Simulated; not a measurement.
# MnSi (P2_13): relaxation of cell and ions in Python

What cell does MnSi (P2_13) relax to? A script is to give a relaxation of cell and ions; the system is MnSi (P2_13).

The COD entry's cell or inner coordinates are ideal or old and differ from later refinements, so a difference from it is no clean test against experiment.

Computed with an electronic-structure code, driven from Python. Level of theory: DFT PBE, plane waves, PAW.

**Experimental background.**

The cubic lattice parameter is 4.5598 ± 0.0002 Å at 298 K, from X-ray measurements on a Bridgman-grown single crystal with a resistivity ratio of 230 [5]. Thermal expansion makes this larger than the static, zero-kelvin value by roughly 0.01 Å, and zero-point motion adds a smaller shift of the same sign.

The zone-centre phonons are known from two techniques. Raman scattering on a single crystal at 17 K resolves all nine predicted lines [1]:
- E: 196.9 and 323.4 cm⁻¹ (± 0.2)
- T₂: 200.9 and 318.6 cm⁻¹ (± 0.2); 244, 332 and 452 cm⁻¹ (± 1)
- A₁: 271 and 402 cm⁻¹ (± 1)

The 332 cm⁻¹ line is very weak and shows only as a shoulder on its stronger T₂ neighbour; its identification is supported by comparison with isostructural FeSi [1]. All the phonons harden on cooling, by about 3 to 6 cm⁻¹ between room temperature and 17 K [1].

Inelastic neutron scattering on floating-zone crystals at 40 K gives, at Γ and with an uncertainty of 0.5 meV, E modes at 24.3 and 40.0 meV, A modes at 33.6 and 49.7 meV, and T modes at 24.8, 30.2, 39.4, 41.4 and 55.9 meV [3]. After conversion of units, the two sets agree to about 2 cm⁻¹, within the neutron uncertainty, although the Raman data were taken in the magnetically ordered state and the neutron data above it. At R the lowest and highest modes lie at 21.7 and 53.6 meV [3].

For a floating-zone crystal, magnetometry puts the onset of helical order at 29.5 K; in fields above 6000 Oe the magnetisation saturates at 0.4 μB per Mn [6]. This is the moment of the field-polarised state. Spin fluctuations, which a static mean-field calculation omits, lower it.

Pressure suppresses the order. Weak transverse-field μSR on a single crystal gives these transition temperatures [4]:
- 0.23 GPa: 26.42 ± 0.07 K
- 0.68 GPa: 19.89 ± 0.06 K
- 1.11 GPa: 13.32 ± 0.04 K
- 1.25 GPa: 10.06 ± 0.04 K
- 1.39 GPa: 5.32 ± 0.07 K

At the highest of these pressures the fitted transition width is about 1 K, a sizeable fraction of the transition temperature itself. Thermal expansion measured with strain gauges under pressure places the loss of magnetic order at about 1.58 GPa, with the volume discontinuity of a first-order transition [8].

In the helical state at 5 K, zero-field μSR on a Czochralski-grown crystal gives a local field of 911 ± 2 G at one muon site, and a distribution between 959 ± 3 and 2071 ± 3 G at the other three [2]. These are fitted totals of dipolar and contact fields, so a calculation must include the implanted muon.

The complex refractive index at 532.3 nm and room temperature is 3.28 + 2.36i [1].

The molar heat capacity is 10.99 cal/(mol·°C) at 293 K, a compiled value from a reference work [7].

Sources

[1] "A Raman study of the temperature and magnetic field dependence of electronic and lattice properties in MnSi" (2014, arXiv:1401.2003)
[2] "Understanding the $\mu$SR spectra of MnSi without magnetic polarons" (2014, arXiv:1405.0140)
[3] "Chern numbers of topological phonon band crossing determined with inelastic neutron scattering" (2022, arXiv:2207.12142)
[4] "Origin of the suppression of magnetic order in MnSi under hydrostatic pressure" (2024, arXiv:2411.09569)
[5] "On the nature of the phase transition in the itinerant helimagnet MnSi" (2007, arXiv:cond-mat/0702460)
[6] "Magnetic molecular orbitals in MnSi" (2022, arXiv:2206.13699)
[7] a printed reference work, on specific heat of refractory nitrides, aluminides and silicides
[8] "Pressure Collapse of the Magnetic Ordering in MnSi via Thermal Expansion" (2009, arXiv:0901.4435)

The values used for the comparison:

“Strain in epitaxial MnSi films on Si(111) in the thick film limit studied by polarization-dependent extended x-ray absorption fine structure”, 2016, arxiv:1611.07736 quotes, for a bulk crystal of MnSi at 300 K: lattice constant a 4.556 Å.

How close the calculation comes is told below.

**1. Starting point**

The structure is cubic, space group P2_13 (No. 198). Conventional cell: a = 4.548 Å, b = 4.548 Å, c = 4.548 Å, α = 90.00°, β = 90.00°, γ = 90.00°. Mn (site symmetry 3) is surrounded by 7 Si at 2.30 to 2.53 Å. Si (site symmetry 3) is surrounded by 7 Mn at 2.30 to 2.53 Å.

The script holds or builds the structure itself.

**2. The script**

Contents of vcrelax_mnsi.py:

```python
'''Variable-cell relaxation of MnSi.'''

import json
import warnings

import dft as az
from ase import Atoms
from ase.io import write
import numpy as np
from pymatgen.core import Lattice, Structure
from pymatgen.io.ase import AseAtomsAdaptor

def edges_and_angles(cell):
    cell = np.asarray(cell)
    a, b, c = np.linalg.norm(cell, axis=1)
    cosines = cell[1] @ cell[2] / (b * c), cell[0] @ cell[2] / (a * c), cell[0] @ cell[1] / (a * b)
    return (a, b, c, *np.degrees(np.arccos(cosines)))

warnings.simplefilter('ignore', az.DeckWarning)

pmg_structure = Structure(
    Lattice([(4.548, 0.0, 0.0), (0.0, 4.548, 0.0), (0.0, 0.0, 4.548)]),
    ['Mn', 'Mn', 'Mn', 'Mn', 'Si', 'Si', 'Si', 'Si'],
    [
        (0.138, 0.138, 0.138),
        (0.362, 0.862, 0.638),
        (0.638, 0.362, 0.862),
        (0.862, 0.638, 0.362),
        (0.846, 0.846, 0.846),
        (0.654, 0.154, 0.346),
        (0.346, 0.654, 0.154),
        (0.154, 0.346, 0.654),
    ],
)
xtal = az.Crystal.from_ase(AseAtomsAdaptor.get_atoms(pmg_structure)).moments(Mn=2.8)

# every cell quantity that the symmetry leaves free
calculation = (
    xtal.calculation()
    .kpoints(6, 6, 6)
    .functional('pbe')
    .occupations('Fermi-Dirac')
    .pseudopotentials('paw')
    .spin('collinear')  # two spin channels
    .relax(force_tolerance=0.05, cell=True, stress_tolerance=0.01)  # relax until the tolerances are met
)
out = calculation.run(threads=1, pin='off', events_out='stream.ndjson')
with open('stream.ndjson') as stream:
    events = [json.loads(line) for line in stream]
steps = [e['data'] for e in events if e['event'] == 'relax_step']
rep = out.report
for s in steps:
    flag = '' if s['accepted'] else '  (rejected)'
    print('step %2d  E = %.5f eV  largest force component = %.4f eV/A%s' % (s['step'], s['lagrangian_ev'], s['allowed_force_max_ev_ang'], flag))

first, last = steps[0], steps[-1]
symbols = [site.symbol for site in out.lattice.sites]
print(f'energy gained {first["lagrangian_ev"] - last["lagrangian_ev"]:.4f} eV in {len(steps) - 1} steps')
for label, vectors in (('before', first['cell_ang']), ('after', out.lattice.cell_ang)):
    print(label, 'a b c (A) {:.4f} {:.4f} {:.4f}  angles {:.2f} {:.2f} {:.2f}'.format(*edges_and_angles(vectors)), f' V = {abs(np.linalg.det(vectors)):.3f} A^3')
print('final stress xx yy zz (GPa, compression positive):', np.round(np.diag(rep['stress_gpa']), 3) + 0.0)

relaxed = Atoms(symbols, positions=[site.position_ang for site in out.lattice.sites], cell=out.lattice.cell_ang, pbc=True)
write('relaxed.extxyz', relaxed, format='extxyz')

change = np.array(last['positions_ang']) @ np.linalg.inv(last['cell_ang']) - np.array(first['positions_ang']) @ np.linalg.inv(first['cell_ang'])
moved = np.linalg.norm(change @ np.array(last['cell_ang']), axis=1)
print('displacement within the cell, strain taken out (A):', ' '.join(f'{s}:{d:.3f}' for s, d in zip(symbols, moved)))

print('relaxed fractional positions')
for site in out.lattice.sites:
    print(f'  {site.symbol:2s}', ' '.join(f'{v % 1:8.5f}' for v in np.round(site.position_frac, 5)))

print(f'free energy      {rep["free_energy_ev"]:.5f} eV')
print(f'per atom         {rep["free_energy_ev"] / len(out.lattice.sites):.5f} eV')
print(f'SCF iterations   {rep["n_iterations"]}  (converged: {rep["converged"]})')

used = rep['setup']
print('cutoffs (eV):', used['ecut_ev'], used['ecutrho_ev'], ' FFT grid:', used['fft_dense'])
print('cell volume {:.3f} A^3, {} symmetry operations'.format(used['cell_volume_ang3'], used['n_sym_ops']))

print(f'net moment {rep["magnetization_mub"]:.3f} muB, absolute {rep["absolute_magnetization_mub"]:.3f} muB')
for index, (site, m) in enumerate(zip(out.lattice.sites, rep['site_moments_mub'])):
    print(f'  {index:2d} {site.symbol:2s} {m:7.3f}')
```

**3. The input behind the calls**

The package turns the script's settings into the engine's input:

```yaml
crystal:
  lattice:
    - [4.548, 0.0, 0.0]
    - [0.0, 4.548, 0.0]
    - [0.0, 0.0, 4.548]
  atoms:
    - { symbol: Mn, position: [0.138, 0.138, 0.138] }
    - { symbol: Mn, position: [0.362, 0.862, 0.638] }
    - { symbol: Mn, position: [0.638, 0.362, 0.862] }
    - { symbol: Mn, position: [0.862, 0.638, 0.362] }
    - { symbol: Si, position: [0.846, 0.846, 0.846] }
    - { symbol: Si, position: [0.654, 0.154, 0.346] }
    - { symbol: Si, position: [0.346, 0.654, 0.154] }
    - { symbol: Si, position: [0.154, 0.346, 0.654] }
kpoints:
  mp_grid:
    grid: [6, 6, 6]
hamiltonian:
  xc: pbe
  pseudopotentials:
    kind: paw
magnetization:
  spin_polarized: true
  per_species:
    Mn: 2.8
scf:
  occupations:
    method: fermi_dirac
relax:
  f_tol: 0.05
  cell:
    stress_tol: 0.01
```

**4. The run**

The run is started by

```console
$ python vcrelax_mnsi.py
```

The log of the run:

```text
step  1  E = -18142.33716 eV  largest force component = 0.1327 eV/A
step  2  E = -18142.36593 eV  largest force component = 0.0676 eV/A
step  3  E = -18142.37131 eV  largest force component = 0.0031 eV/A
step  4  E = -18142.37131 eV  largest force component = 0.0008 eV/A
step  5  E = -18142.37078 eV  largest force component = 0.0008 eV/A
energy gained 0.0336 eV in 4 steps
before a b c (A) 4.5480 4.5480 4.5480  angles 90.00 90.00 90.00  V = 94.072 A^3
after a b c (A) 4.5168 4.5168 4.5168  angles 90.00 90.00 90.00  V = 92.150 A^3
final stress xx yy zz (GPa, compression positive): [-0.001 -0.001 -0.001]
displacement within the cell, strain taken out (A): Mn:0.011 Mn:0.011 Mn:0.011 Mn:0.011 Si:0.007 Si:0.007 Si:0.007 Si:0.007
relaxed fractional positions
  Mn  0.13656  0.13656  0.13656
  Mn  0.36344  0.86344  0.63656
  Mn  0.63656  0.36344  0.86344
  Mn  0.86344  0.63656  0.36344
  Si  0.84516  0.84516  0.84516
  Si  0.65484  0.15484  0.34516
  Si  0.34516  0.65484  0.15484
  Si  0.15484  0.34516  0.65484
free energy      -18142.37078 eV
per atom         -2267.79635 eV
SCF iterations   10  (converged: True)
cutoffs (eV): 420.0 1680.0  FFT grid: [32, 32, 32]
cell volume 92.150 A^3, 12 symmetry operations
net moment 3.725 muB, absolute 4.315 muB
   0 Mn   0.941
   1 Mn   0.941
   2 Mn   0.941
   3 Mn   0.941
   4 Si  -0.037
   5 Si  -0.037
   6 Si  -0.037
   7 Si  -0.037
```

Run time: 2.7 min. Hardware: 1 thread of Arm Neoverse V2, shared host; peak memory 0.59 GiB.

File relaxed.extxyz afterwards:

```xyz
8
Lattice="4.5168065465249585 -3.851859888774472e-34 1.7333369499485123e-33 -6.4197664812907865e-34 4.5168065465249585 -1.2839532962581574e-34 1.6049416203226963e-33 -1.2839532962581574e-34 4.5168065465249585" Properties=species:S:1:pos:R:3 pbc="T T T"
Mn       0.61679923       0.61679923       0.61679923
Mn       1.64160404       3.90000732       2.87520250
Mn       2.87520250       1.64160404       3.90000732
Mn       3.90000732       2.87520250       1.64160404
Si       3.81742906       3.81742906       3.81742906
Si       2.95778076       0.69937749       1.55902579
Si       1.55902579       2.95778076       0.69937749
Si       0.69937749       1.55902579       2.95778076
```

A comment line of the script is reworded here; the code is as run.

**5. What the engine kept of the run**

From the engine's report, whether the script printed it or not:

| item | value |
| --- | --- |
| SCF cycles in all | 52 |
| k-points solved | 24 |
| plane waves | 1791 |
| bands | 53 |
| valence electrons | 76 |
| free energy (eV) | -18142.37078 |
| Fermi level (eV) | 16.094 |
| pressure (GPa; positive when compressed) | 0.00 |

**6. How the relaxation went**

Step by step:

| step | energy from step 1 (eV/cell) | largest force component (eV/Å) | pressure (GPa) | volume (Å³) |
| --- | --- | --- | --- | --- |
| 1 | 0.0000 | 0.1327 | -4.39 | 94.07 |
| 2 | -0.0288 | 0.0676 | -1.62 | 92.80 |
| 3 | -0.0341 | 0.0031 | 0.10 | 92.11 |
| 4 | -0.0342 | 0.0008 | 0.00 | 92.15 |
| 5 | -0.0336 | 0.0008 | 0.00 | 92.15 |

Step 1 is the start. Step 5 repeats the geometry before it on a plane-wave basis chosen anew for that cell, so its energy need not be comparable with the rows above.

|  | before | after | change |
| --- | --- | --- | --- |
| a (Å) | 4.548 | 4.517 | -0.7 % |
| b (Å) | 4.548 | 4.517 | -0.7 % |
| c (Å) | 4.548 | 4.517 | -0.7 % |
| volume (Å³/atom) | 11.76 | 11.52 | -2.0 % |
| shortest distance (Å) | 2.300 | 2.280 | -0.9 % |
| space group (0.01 Å) | P2_13 | P2_13 | same |

The run keeps the 12 symmetry operations of the start, so it could not have lowered the symmetry.

**7. Results**

```
                                         quantity                                                                      value
                                      free energy                                        -18142.3708 eV (-2267.7963 eV/atom)
                           moment, net / absolute                                                    3.73 / 4.31 μB per cell
                          moves of the relaxation                                                                          3
energy gained (ahead of the last change of basis)                                                               4.3 meV/atom
                     last largest force component                                                                0.0008 eV/Å
                        relaxed conventional cell  a = 4.517 Å, b = 4.517 Å, c = 4.517 Å, α = 90.00°, β = 90.00°, γ = 90.00°
                           space group at the end                                                                      P2_13
```

**Reading.** A measured lattice constant a of MnSi is 4.556 Å (300 K; quoted in “Strain in epitaxial MnSi films on Si(111) in the thick film limit studied by polarization-dependent extended x-ray absorption fine structure”, 2016, arxiv:1611.07736); the calculated 4.517 Å misses it by -0.9 %. 2 values of this kind are on record (4.556 to 4.558 Å); this one was drawn at random among those near their median. That is the cell relaxed with PBE, without thermal expansion or zero-point motion. The volume shrank by 2.0 % over 3 moves, and the space group stayed P2_13. Notes:
- The mesh is modest for a metal, so energies can be off by several to tens of meV an atom and pressures by half a GPa or more; differences at equal mesh fare better.
- Energies along a relaxation are free energies. Rows at an unchanged volume are solved on a plane-wave basis chosen afresh for that cell, so the energy jumps there and such rows are no steps of the walk.
- Of the deposited cell: the entry's cell lengths or inner coordinates differ somewhat from later room-temperature determinations.
